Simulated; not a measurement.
# AlNi: symmetry broken, then relaxed, part 2 of 2

The task, for AlNi: disturb the structure and relax it again.

DFT PBE, scalar-relativistic, plane waves, PAW. The steps go on from the part before.

## (11) Relaxing from there

input.yaml reads:

```yaml
crystal:
  lattice:
    - [-2.893083528, 2.893083528, 2.893083528]
    - [2.893083528, -2.893083528, 2.893083528]
    - [2.893083528, 2.893083528, -2.893083528]
  atoms:
    - { symbol: Al, position: [0.5077588627, 0.0256495414, 0.4902877931] }
    - { symbol: Al, position: [0.0077588627, 0.5256495414, 0.4902877931] }
    - { symbol: Al, position: [0.0077588627, 0.0256495414, -0.0097122069] }
    - { symbol: Al, position: [0.5077588627, 0.5256495414, -0.0097122069] }
    - { symbol: Ni, position: [0.5077588627, 0.5256495414, 0.4902877931] }
    - { symbol: Ni, position: [0.0077588627, 0.0256495414, 0.4902877931] }
    - { symbol: Ni, position: [-0.0543120386, 0.3204532104, 0.0679854485] }
    - { symbol: Ni, position: [0.5077588627, 0.0256495414, -0.0097122069] }
basis:
  ecutwfc: 420
kpoints:
  mp_grid: { grid: [8, 8, 8] }
hamiltonian:
  xc: pbe
scf:
  occupations: { method: gaussian, width: 0.15 }
output:
  forces: true
  stress: true
  eigenvalues: true
relax:
  adjacent_minimum: "off"
  f_tol: 0.01
  max_steps: 80
  cell: { stress_tol: 0.1 }
```

The run is started by

```bash
$ dft run input.yaml --threads 2 --pin off --max-ram 5120MiB --backend cpu --events-out ev --progress --plain --runs-dir out
```

The log of the run:

```text
Warning: RAYON_NUM_THREADS=2 ignored (pool sized by the plan → 2); use --threads N
Engine: dft, aarch64-unknown-linux-gnu
Pseudopotentials: kind: paw
Pseudopotential: Al, paw, valence charge 3, recommended cutoff 420 eV (normal), Al.paw
Pseudopotential: Ni, paw, valence charge 18, recommended cutoff 420 eV (normal), Ni.paw
Functional definition: PBE
  parameter kappa = 0.804
  parameter beta = 0.06672455060314922
  exchange = pbe_x(kappa = kappa, mu = beta*pi^2/3)
  correlation = pbe_c(beta = beta)
Crystal: 8 atoms, lattice volume = 96.860 Å³
Basis set: ecut = 420 eV, 1865 PW (Γ), exchange–correlation on 72×72×72 points (8 copies of the dense FFT grid, shifted against one another)
Bands: 51, of which v1, the nominal top of the filled ones, is band 42 counted from 1 (41 counted from 0)
Symmetry: 1 space group operations
Space group: P1 (ITA 1), of the structure as read, at distance tolerance 4.6e-5 Å
k-points: 260 of 512 (time reversal used)
Non-local potential: Al, projectors of the file, l = 0: 2, l = 1: 2, l = 2: 1
Non-local potential: Ni, projectors of the file, l = 0: 3, l = 1: 2, l = 2: 3, l = 3: 1
PAW form: soft (Blöchl's): semilocal exchange-correlation on the pseudo side does not see the compensation charge
PAW one-centre angular grid: Al, 110 points (default); XC on 64 Gauss nodes
PAW one-centre angular grid: Ni, 590 points (default); XC on 64 Gauss nodes
Initial density: superposition of atomic densities (neutral atoms: chi_scale 0, normalization atom), corrected by the library's trained network
Initial wavefunctions: pseudopotential atomic-orbital guess
Functional: x = pbe(κ = 0.804, μ = 0.2195149727645171), c = pbe(β = 0.06672455060314922)
SCF iter   1: F=—  HF=-25504.859589 eV  |F-HF|=—  |Δ(HF+E_count)|=         —  Δρ=1.46e-2  dr2=1.17e-1  ethr=1.77e-3  ⟨swp⟩=8.2  Hψ=56327  notcnv=0  defer=14
preconditioner: auto → Kerker (q_TF=auto, 2.664 Å⁻¹)  [metal: Δε(μ)=0.004 eV  Ē_g=6.781 eV  σ=0.150 eV  W_gap=0.01  n_scr=42 (ndim 8)  ℏωp=27.2 eV  f_vac=0.000  D(μ)=3.36/eV (n_scr^D=18)]
SCF iter   2: F=—  HF=-25504.847199 eV  |F-HF|=—  |Δ(HF+E_count)|=   1.24e-2  Δρ=5.96e-3  dr2=2.36e-2  ethr=1.39e-4  ⟨swp⟩=1.8  Hψ=19683  notcnv=0  defer=14
SCF iter   3: F=—  HF=-25504.842471 eV  |F-HF|=—  |Δ(HF+E_count)|=   4.73e-3  Δρ=2.69e-3  dr2=7.38e-3  ethr=2.81e-5  ⟨swp⟩=2.6  Hψ=23562  notcnv=0  defer=14
SCF iter   4: F=—  HF=-25504.841178 eV  |F-HF|=—  |Δ(HF+E_count)|=   1.29e-3  Δρ=5.51e-4  dr2=5.94e-4  ethr=8.78e-6  ⟨swp⟩=2.3  Hψ=18030  notcnv=0  defer=14
SCF iter   5: F=—  HF=-25504.841069 eV  |F-HF|=—  |Δ(HF+E_count)|=   1.09e-4  Δρ=3.25e-4  dr2=1.14e-4  ethr=7.07e-7  ⟨swp⟩=2.0  Hψ=19218  notcnv=0  defer=14
SCF iter   6: F=—  HF=-25504.841049 eV  |F-HF|=—  |Δ(HF+E_count)|=   2.04e-5  Δρ=1.66e-4  dr2=1.70e-5  ethr=1.36e-7  ⟨swp⟩=2.0  Hψ=18803  notcnv=0  defer=14
SCF iter   7: F=—  HF=-25504.841034 eV  |F-HF|=—  |Δ(HF+E_count)|=   1.50e-5  Δρ=3.47e-5  dr2=1.51e-6  ethr=2.02e-8  ⟨swp⟩=2.1  Hψ=17515  notcnv=0  defer=14
SCF iter   8: F=—  HF=-25504.841034 eV  |F-HF|=—  |Δ(HF+E_count)|=   3.18e-7  Δρ=1.22e-5  dr2=1.54e-7  ethr=1.80e-9  ⟨swp⟩=2.0  Hψ=22470  notcnv=0  defer=14
SCF iter   9: F=-25504.841034 eV  HF=-25504.841034 eV  |F-HF|=3.93e-8  |Δ(HF+E_count)|=   3.93e-8  Δρ=7.44e-6  dr2=5.69e-8  ethr=1.19e-10  ⟨swp⟩=9.5  Hψ=58040  notcnv=0
SCF 1 converged in 9 iterations: F = -25504.841034 eV  dr2 = 5.69e-8
relax step   1: F+E_penalty+E_count = -25504.84103366 eV  Δ(F+E_penalty+E_count) = +0.000e0 eV  max|allowed force component| = 1.835e1 eV/Å  Δτ_max = 0.0000 Å  P = +33.907 GPa  Ω = 96.860 Å³  (9 SCF iters, dr2 threshold 1.00e-7 eV, accepted)
Crystal: 8 atoms, lattice volume = 98.947 Å³
Basis set: ecut = 420 eV, 1949 PW (Γ), exchange–correlation on 72×72×72 points (8 copies of the dense FFT grid, shifted against one another)
Initial density: handed on by an earlier stage of this run
Initial wavefunctions: those handed on with the density
iter 1 solved again at ethr=2.04e-3 eV; its pass at ethr=3.10e-3 eV (dr2=1.71e0 eV) is discarded
SCF iter   1: F=—  HF=-25510.420408 eV  |F-HF|=—  |Δ(HF+E_count)|=         —  Δρ=4.34e-2  dr2=1.71e0  ethr=2.04e-3  ⟨swp⟩=1.1  Hψ=74524  notcnv=0
preconditioner: auto → Kerker (q_TF=auto, 2.655 Å⁻¹)  [metal: Δε(μ)=0.002 eV  Ē_g=6.423 eV  σ=0.150 eV  W_gap=0.01  n_scr=42 (ndim 8)  ℏωp=26.9 eV  f_vac=0.000  D(μ)=3.64/eV (n_scr^D=18)]
SCF iter   2: F=—  HF=-25510.253405 eV  |F-HF|=—  |Δ(HF+E_count)|=   1.67e-1  Δρ=1.90e-2  dr2=4.60e-1  ethr=2.03e-3  ⟨swp⟩=2.0  Hψ=15442  notcnv=0
SCF iter   3: F=—  HF=-25510.177033 eV  |F-HF|=—  |Δ(HF+E_count)|=   7.64e-2  Δρ=8.65e-3  dr2=7.97e-2  ethr=5.48e-4  ⟨swp⟩=2.1  Hψ=21112  notcnv=0  defer=2
SCF iter   4: F=—  HF=-25510.169215 eV  |F-HF|=—  |Δ(HF+E_count)|=   7.82e-3  Δρ=1.49e-3  dr2=2.78e-3  ethr=9.49e-5  ⟨swp⟩=1.3  Hψ=14342  notcnv=0  defer=2
SCF iter   5: F=—  HF=-25510.169027 eV  |F-HF|=—  |Δ(HF+E_count)|=   1.89e-4  Δρ=5.70e-4  dr2=3.16e-4  ethr=3.31e-6  ⟨swp⟩=2.0  Hψ=19309  notcnv=0  defer=2
SCF iter   6: F=—  HF=-25510.168946 eV  |F-HF|=—  |Δ(HF+E_count)|=   8.03e-5  Δρ=3.80e-4  dr2=8.93e-5  ethr=3.76e-7  ⟨swp⟩=2.0  Hψ=21248  notcnv=0  defer=2
SCF iter   7: F=—  HF=-25510.168930 eV  |F-HF|=—  |Δ(HF+E_count)|=   1.65e-5  Δρ=5.89e-5  dr2=4.03e-6  ethr=1.06e-7  ⟨swp⟩=2.0  Hψ=18532  notcnv=0  defer=2
SCF iter   8: F=-25510.168929 eV  HF=-25510.168929 eV  |F-HF|=2.87e-7  |Δ(HF+E_count)|=   7.31e-7  Δρ=1.96e-5  dr2=3.77e-7  ethr=9.52e-10  ⟨swp⟩=8.0  Hψ=61259  notcnv=0
SCF 2 converged in 8 iterations: F = -25510.168929 eV  dr2 = 3.77e-7
relax step   2: F+E_penalty+E_count = -25510.16892865 eV  Δ(F+E_penalty+E_count) = -5.328e0 eV  max|allowed force component| = 7.758e0 eV/Å  Δτ_max = 0.1968 Å  P = +13.906 GPa  Ω = 98.947 Å³  energy of the carried Pulay correction = -1.050e-3 eV  (8 SCF iters, dr2 threshold 8.00e-7 eV, accepted)
Crystal: 8 atoms, lattice volume = 99.757 Å³
Basis set: ecut = 420 eV, 1963 PW (Γ), exchange–correlation on 72×72×72 points (8 copies of the dense FFT grid, shifted against one another)
iter 1 solved again at ethr=4.53e-4 eV; its pass at ethr=3.10e-3 eV (dr2=3.80e-1 eV) is discarded
SCF iter   1: F=—  HF=-25512.434732 eV  |F-HF|=—  |Δ(HF+E_count)|=         —  Δρ=1.76e-2  dr2=3.78e-1  ethr=4.53e-4  ⟨swp⟩=1.1  Hψ=63373  notcnv=0
preconditioner: auto → Kerker (q_TF=auto, 2.651 Å⁻¹)  [metal: Δε(μ)=0.006 eV  Ē_g=6.362 eV  σ=0.150 eV  W_gap=0.02  n_scr=42 (ndim 8)  ℏωp=26.8 eV  f_vac=0.000  D(μ)=3.38/eV (n_scr^D=18)]
SCF iter   2: F=—  HF=-25512.364819 eV  |F-HF|=—  |Δ(HF+E_count)|=   6.99e-2  Δρ=9.59e-3  dr2=1.48e-1  ethr=4.50e-4  ⟨swp⟩=2.0  Hψ=14592  notcnv=0
SCF iter   3: F=—  HF=-25512.325001 eV  |F-HF|=—  |Δ(HF+E_count)|=   3.98e-2  Δρ=2.73e-3  dr2=7.01e-3  ethr=1.76e-4  ⟨swp⟩=2.1  Hψ=22794  notcnv=0
SCF iter   4: F=—  HF=-25512.324132 eV  |F-HF|=—  |Δ(HF+E_count)|=   8.69e-4  Δρ=1.34e-3  dr2=1.19e-3  ethr=8.35e-6  ⟨swp⟩=2.0  Hψ=20720  notcnv=0
SCF iter   5: F=—  HF=-25512.323926 eV  |F-HF|=—  |Δ(HF+E_count)|=   2.06e-4  Δρ=2.26e-4  dr2=7.90e-5  ethr=1.42e-6  ⟨swp⟩=2.1  Hψ=22185  notcnv=0
SCF iter   6: F=—  HF=-25512.323893 eV  |F-HF|=—  |Δ(HF+E_count)|=   3.28e-5  Δρ=1.23e-4  dr2=1.00e-5  ethr=9.40e-8  ⟨swp⟩=2.0  Hψ=20942  notcnv=0
SCF iter   7: F=—  HF=-25512.323891 eV  |F-HF|=—  |Δ(HF+E_count)|=   1.78e-6  Δρ=4.56e-5  dr2=1.53e-6  ethr=1.19e-8  ⟨swp⟩=2.0  Hψ=19876  notcnv=0
SCF iter   8: F=-25512.323891 eV  HF=-25512.323891 eV  |F-HF|=1.83e-7  |Δ(HF+E_count)|=   2.68e-7  Δρ=1.71e-5  dr2=1.87e-7  ethr=9.52e-10  ⟨swp⟩=6.4  Hψ=58594  notcnv=0
SCF 3 converged in 8 iterations: F = -25512.323891 eV  dr2 = 1.87e-7
relax step   3: F+E_penalty+E_count = -25512.32389087 eV  Δ(F+E_penalty+E_count) = -2.155e0 eV  max|allowed force component| = 4.391e0 eV/Å  Δτ_max = 0.1948 Å  P = +4.404 GPa  Ω = 99.757 Å³  energy of the carried Pulay correction = -1.451e-3 eV  (8 SCF iters, dr2 threshold 8.00e-7 eV, accepted)
[... 13 lines left out ...]
relax step   4: F+E_penalty+E_count = -25513.33153774 eV  Δ(F+E_penalty+E_count) = -1.008e0 eV  max|allowed force component| = 2.249e0 eV/Å  Δτ_max = 0.1949 Å  P = -0.085 GPa  Ω = 99.611 Å³  energy of the carried Pulay correction = -1.380e-3 eV  (8 SCF iters, dr2 threshold 8.00e-7 eV, accepted)
[... 13 lines left out ...]
relax step   5: F+E_penalty+E_count = -25513.85424528 eV  Δ(F+E_penalty+E_count) = -5.227e-1 eV  max|allowed force component| = 1.271e0 eV/Å  Δτ_max = 0.2000 Å  P = +0.288 GPa  Ω = 97.660 Å³  energy of the carried Pulay correction = -4.051e-4 eV  (8 SCF iters, dr2 threshold 8.00e-7 eV, accepted)
[... 12 lines left out ...]
relax step   6: F+E_penalty+E_count = -25514.10206323 eV  Δ(F+E_penalty+E_count) = -2.478e-1 eV  max|allowed force component| = 3.809e-1 eV/Å  Δτ_max = 0.2000 Å  P = +0.352 GPa  Ω = 96.778 Å³  energy of the carried Pulay correction = +4.179e-5 eV  (8 SCF iters, dr2 threshold 8.00e-7 eV, accepted)
[... 11 lines left out ...]
relax step   7: F+E_penalty+E_count = -25514.13178943 eV  Δ(F+E_penalty+E_count) = -2.973e-2 eV  max|allowed force component| = 7.017e-3 eV/Å  Δτ_max = 0.0891 Å  P = -0.018 GPa  Ω = 96.896 Å³  energy of the carried Pulay correction = -1.844e-5 eV  (7 SCF iters, dr2 threshold 8.00e-7 eV, accepted)
Initial wavefunctions: pseudopotential atomic-orbital guess (no wavefunctions were taken with the density)
iter 1 solved again at ethr=6.95e-7 eV; its pass at ethr=3.10e-3 eV (dr2=5.84e-4 eV) is discarded
SCF iter   1: F=—  HF=-25514.131743 eV  |F-HF|=—  |Δ(HF+E_count)|=         —  Δρ=1.27e-5  dr2=8.94e-8  ethr=6.95e-7  ⟨swp⟩=2.2  Hψ=77747  notcnv=0
eigensolver tolerance schedule: the retry pair's looser diagonalisation over-reported the residual by 6534.64 of it (diagonalisation noise at an unbounded share of the residual, at the tolerance the schedule requests for it); recorded, not acted on — ethr = c·dr2/N_el stays at c = 1.0e-1
preconditioner: auto → Kerker (q_TF=auto, 2.664 Å⁻¹)  [metal: Δε(μ)=0.035 eV  Ē_g=6.604 eV  σ=0.150 eV  W_gap=0.13  n_scr=42 (ndim 8)  ℏωp=27.2 eV  f_vac=0.000  D(μ)=3.78/eV (n_scr^D=18)]
SCF iter   2: F=—  HF=-25514.131796 eV  |F-HF|=—  |Δ(HF+E_count)|=   5.28e-5  Δρ=4.07e-6  dr2=9.26e-9  ethr=1.06e-10  ⟨swp⟩=3.0  Hψ=26935  notcnv=0
SCF iter   3: F=—  HF=-25514.131796 eV  |F-HF|=—  |Δ(HF+E_count)|=   2.67e-9  Δρ=1.98e-6  dr2=2.94e-9  ethr=1.10e-11  ⟨swp⟩=1.0  Hψ=13300  notcnv=0
iter 4 did not close the SCF: its close was put off for the readings that it lacked (scf_convergence_deferred on its scf_iter line)
SCF iter   4: F=-25514.131796 eV  HF=-25514.131796 eV  |F-HF|=9.82e-11  |Δ(HF+E_count)|=  3.24e-10  Δρ=3.80e-7  dr2=1.53e-10  ethr=3.50e-12  ⟨swp⟩=2.0  Hψ=20362  notcnv=0
iter 5 did not close the SCF: its close was put off for the readings that it lacked (scf_convergence_deferred on its scf_iter line)
SCF iter   5: F=-25514.131796 eV  HF=-25514.131796 eV  |F-HF|=4.00e-11  |Δ(HF+E_count)|=    0.00e0  Δρ=2.79e-7  dr2=5.44e-11  ethr=1.00e-12  ⟨swp⟩=1.0  Hψ=13260  notcnv=0
SCF iter   6: F=-25514.131796 eV  HF=-25514.131796 eV  |F-HF|=0.00e0  |Δ(HF+E_count)|=  3.64e-12  Δρ=7.79e-8  dr2=5.31e-12  ethr=1.00e-12  ⟨swp⟩=2.5  Hψ=39303  notcnv=0
SCF 8 converged in 6 iterations: F = -25514.131796 eV  dr2 = 5.31e-12
relax step   8: F+E_penalty+E_count = -25514.13179567 eV  Δ(F+E_penalty+E_count) = -6.243e-6 eV  max|allowed force component| = 7.010e-3 eV/Å  Δτ_max = 0.0000 Å  P = -0.036 GPa  Ω = 96.896 Å³  stress off target by 8.50e-2 GPa  SCF on the basis re-selected at this cell (its energy is not comparable with the rows above)  (6 SCF iters)
basis re-selected at this cell: Δ(F+E_penalty+E_count) = -6.243e-6 eV, ΔP = -0.019 GPa vs the last step (what re-selecting the basis moved, of the pressure what is left beyond the Pulay correction that the steps carried, after the strain that the cell walked since its last selection, with what the two solves' SCF thresholds leave and, on support functions, any second-order correction that the steps lacked; it is no measure of the basis error at this ecutwfc). This SCF's stress stands 8.50e-2 GPa from its target on what of the cell is left free (relax.cell.stress_tol is 1.00e-1 GPa) and its largest allowed force component is 7.01e-3 eV/Å (relax.f_tol is 1.00e-2 eV/Å): within both
SCF converged after 6 iterations
Free energy (F): -25514.131796 eV
Harris-Foulkes:  -25514.131796 eV  (|F-HF|=0.00e0)
Internal energy: -25514.089267 eV  (E = F + TS)
E sigma→0 (E₀):  -25514.110532 eV
Entropy (-TS):   -0.042528 eV (-5.316 meV/atom)
Fermi energy:    13.761510 eV
--- Per-component energies (eV) ---
  E_band       = -1360.192952
  E_kinetic    = 1242.276920
  E_local      = -17859.317954  (includes V_loc(G=0)·N_el)
  E_nonlocal   = 2591.102423
  E_hartree    = 7683.869286
  E_xc         = -504.257567
  E_vxc        = -561.386081  (∫ρ·V_xc dr)
  E_paw        = -8401.654317  (= ΣΔE_a)
  E_vpaw       = -2140.608597  (= ΣTr[D̂ρ^β])
  E_aug_tail   = 0.001951  (compensation charges beyond the density's cutoff)
  E_ewald      = -10266.110010
  E_smearing   = -0.042528  (= −TS)
  E_closure    = 0.000000  (closes the sum)
  Σ components = -25514.131796   (vs F -25514.131796, Δ=0.00e0)
--- Forces (eV/Å), atoms counted from 1 ---
  atom   1  Al    -0.00023122     0.00094819    -0.00067776
  atom   2  Al     0.00188510    -0.00069386     0.00315667
  atom   3  Al    -0.00482299     0.00075314     0.00700959
  atom   4  Al    -0.00063775     0.00217591     0.00037248
  atom   5  Ni    -0.00044792    -0.00003090    -0.00120413
  atom   6  Ni    -0.00054381     0.00136310    -0.00212533
  atom   7  Ni     0.00355376    -0.00176889    -0.00056183
  atom   8  Ni     0.00124468    -0.00274652    -0.00596983
  max |Σ_I F_I| component: 1.63e-7 eV/Å
--- Stress (GPa, compression-positive) ---
        0.008316      -0.004536      -0.012232
       -0.004536      -0.055776       0.025536
       -0.012232       0.025536      -0.061985
  P = ⅓ Tr σ = -0.0365 GPa (-0.365 kbar)
--- Band table (eV; the first three rows and the last of 260) ---
  k-point 0: bands = ["-89.5143", "-89.5117", "-89.5117", "-89.5117", "-49.9359", "-49.9358", "-49.9358", "-49.9358", "-49.9358", "-49.9358", "-49.9164", "-49.9162", "-49.9160", "-49.9130", "-49.9130", "-49.9128", "2.6958", "8.4991", "8.5039", "8.5044", "10.4363", "10.4387", "10.4389", "10.5925", "10.5933", "10.8873", "10.8906", "10.8921", "10.8930", "10.8972", "10.8975", "11.7332", "11.7335", "11.7341", "11.7345", "11.7375", "11.7378", "12.2598", "12.2620", "12.2627", "12.7823", "12.7843", "12.7845", "15.1944", "15.2026", "15.2034", "16.1873", "16.1949", "16.1957", "19.1766", "19.1800"]
  k-point 1: bands = ["-89.5142", "-89.5118", "-89.5117", "-89.5117", "-49.9359", "-49.9358", "-49.9351", "-49.9351", "-49.9350", "-49.9349", "-49.9171", "-49.9168", "-49.9162", "-49.9139", "-49.9136", "-49.9132", "2.8384", "8.2497", "8.4444", "8.4488", "9.8993", "10.0457", "10.0494", "10.5953", "10.6146", "10.8054", "10.8082", "10.8643", "11.0415", "11.0456", "11.2525", "11.7425", "11.7539", "11.8936", "11.8958", "11.9076", "11.9099", "12.1982", "12.2251", "12.2413", "12.8580", "12.8598", "12.9249", "15.4586", "15.4677", "15.5301", "16.3659", "16.3740", "16.6291", "18.3480", "18.6610"]
  k-point 2: bands = ["-89.5139", "-89.5120", "-89.5117", "-89.5117", "-49.9359", "-49.9359", "-49.9331", "-49.9329", "-49.9325", "-49.9324", "-49.9193", "-49.9190", "-49.9163", "-49.9161", "-49.9159", "-49.9135", "3.2627", "7.2863", "8.3198", "8.3230", "9.5191", "9.5220", "9.7846", "10.6039", "10.6612", "10.6894", "10.6914", "10.7935", "11.2164", "11.2186", "11.4296", "11.7713", "11.8117", "11.9799", "11.9809", "12.0067", "12.1327", "12.1848", "12.2198", "12.2214", "13.0443", "13.0452", "13.3248", "15.7906", "16.3168", "16.3278", "16.9279", "16.9371", "17.0284", "17.7067", "18.2276"]
  k-point 259: bands = ["-89.5130", "-89.5130", "-89.5130", "-89.5104", "-49.9379", "-49.9379", "-49.9379", "-49.9341", "-49.9340", "-49.9339", "-49.9148", "-49.9148", "-49.9147", "-49.9146", "-49.9145", "-49.9145", "6.8674", "6.8684", "6.8782", "7.0277", "7.0281", "7.0316", "9.7237", "9.7240", "9.7243", "11.0628", "11.0630", "11.0645", "11.5611", "11.5613", "11.5618", "11.5622", "11.5668", "11.5668", "12.3481", "12.3498", "12.3500", "12.8117", "12.8141", "13.1368", "13.1374", "13.1439", "15.7353", "15.7379", "15.7394", "17.3354", "18.1605", "18.1690", "18.1718", "21.2866", "21.9649"]
--- Relaxed structure (7 steps of the walk, 7 accepted, 1 SCFs on fresh bases) ---
  F+E_penalty+E_count = -25514.13179567 eV   max|allowed force component| = 7.010e-3 eV/Å   (the final SCF, on the basis selected at the relaxed cell)
  cell:  # Å, volume = 96.8959 Å³
    - [-2.8914352557166456, 2.8938115469448875, 2.893960711492021]
    - [2.891760812877438, -2.8944925329876017, 2.8949672546955276]
    - [2.8915556255936625, 2.8946129028646186, -2.8946416975347358]
  atoms:
    - { symbol: Al, position: [0.4999469046075291, 1.7149001938039974e-5, 0.49991240822483723] }
    - { symbol: Al, position: [-8.502831894010571e-6, 0.4999656815962951, 0.5000259415985554] }
    - { symbol: Al, position: [-0.00012111766529749664, -0.000115576370204234, 0.000108912362947749] }
    - { symbol: Al, position: [0.4999837617296953, 0.5000403801670263, -3.758594550829075e-5] }
    - { symbol: Ni, position: [0.500011153336282, 0.5000580479965626, 0.49995777734045443] }
    - { symbol: Ni, position: [8.271214670174665e-6, 4.550074381337588e-5, 0.5000888529121291] }
    - { symbol: Ni, position: [2.973999961120022e-5, 0.4998382009323105, -4.415470072829073e-5] }
    - { symbol: Ni, position: [0.5001497899094041, 0.00015061613225827997, -1.2151592687880687e-5] }
```

Run time: 10 min. Hardware: 2 threads of Arm Neoverse V2, shared host; peak memory 1.1 GiB.

Relaxation path:

| step | E - E(step 1) (eV/cell) | largest force component (eV/Å) | pressure (GPa) | volume (Å³) |
| --- | --- | --- | --- | --- |
| 1 | 0.0000 | 18.3459 | 33.91 | 96.86 |
| 2 | -5.3279 | 7.7583 | 13.91 | 98.95 |
| 3 | -7.4829 | 4.3906 | 4.40 | 99.76 |
| 4 | -8.4905 | 2.2487 | -0.09 | 99.61 |
| 5 | -9.0132 | 1.2708 | 0.29 | 97.66 |
| 6 | -9.2610 | 0.3809 | 0.35 | 96.78 |
| 7 | -9.2908 | 0.0070 | -0.02 | 96.90 |
| 8 | -9.2908 | 0.0070 | -0.04 | 96.90 |

Step 1 is the start. Step 8 repeats the geometry before it on a plane-wave basis chosen anew for that cell, so its energy need not be comparable with the rows above.

|  | before | after | change |
| --- | --- | --- | --- |
| a (Å) | 5.011 | 5.011 | 0.0 % |
| b (Å) | 5.011 | 5.012 | 0.0 % |
| c (Å) | 5.011 | 5.012 | 0.0 % |
| α (°) | 109.47 | 109.53 | +0.1 % |
| β (°) | 109.47 | 109.45 | 0.0 % |
| γ (°) | 109.47 | 109.44 | 0.0 % |
| volume (Å³/atom) | 12.11 | 12.11 | 0.0 % |
| shortest distance (Å) | 1.560 | 2.504 | +60.5 % |
| space group (0.01 Å) | P1 | Pm-3m | changed |

## (12) Summary of results

The summary covers parts 1 to 2. Changes of volume or cell count from the first structure of part 1.

| quantity | value |
| --- | --- |
| cost of the disturbance (symmetry broken, then relaxed, step 5) | 14.3 meV/atom |
| end of the relaxation, from the reference (symmetry broken, then relaxed, step 5) | +0.0 meV/atom |
| final space group (symmetry broken, then relaxed, step 5) | Pm-3m (tolerance 0.05 Å; reference Pm-3m) |
| cost of the disturbance (symmetry broken, then relaxed, step 9) | 1161.3 meV/atom |
| end of the relaxation, from the reference (symmetry broken, then relaxed, step 9) | +0.0 meV/atom |
| final space group (symmetry broken, then relaxed, step 9) | Pm-3m (tolerance 0.05 Å; reference Pm-3m) |
| volume change (symmetry broken, then relaxed, step 9) | +0.04 % |
| step 3, run with hubbard.sites [{species: Al, l: f, u_eff: 30.0}] (against step 2) | refused |
| step 7, run with dispersion d3bjatm, occupations.method tetrahedron_uncorrected, width left out (against step 6) | -385.2 meV/atom; the pressure goes from 0.7 to -4.1 GPa |

**Reading.** Symmetry broken, then relaxed, step 5: it comes back to the reference (within 1.5 meV/atom), so the structure resists this disturbance. Symmetry broken, then relaxed, step 9: the relaxation returns to the undisturbed structure, within 1.5 meV/atom: a sign of a true local minimum against this disturbance. Spin polarisation is off in the runs that give these values; a magnetic solution could lie lower. Where forces pass 15 eV/Å atoms stand far too close, the PAW spheres overlap strongly and those numbers are rough.
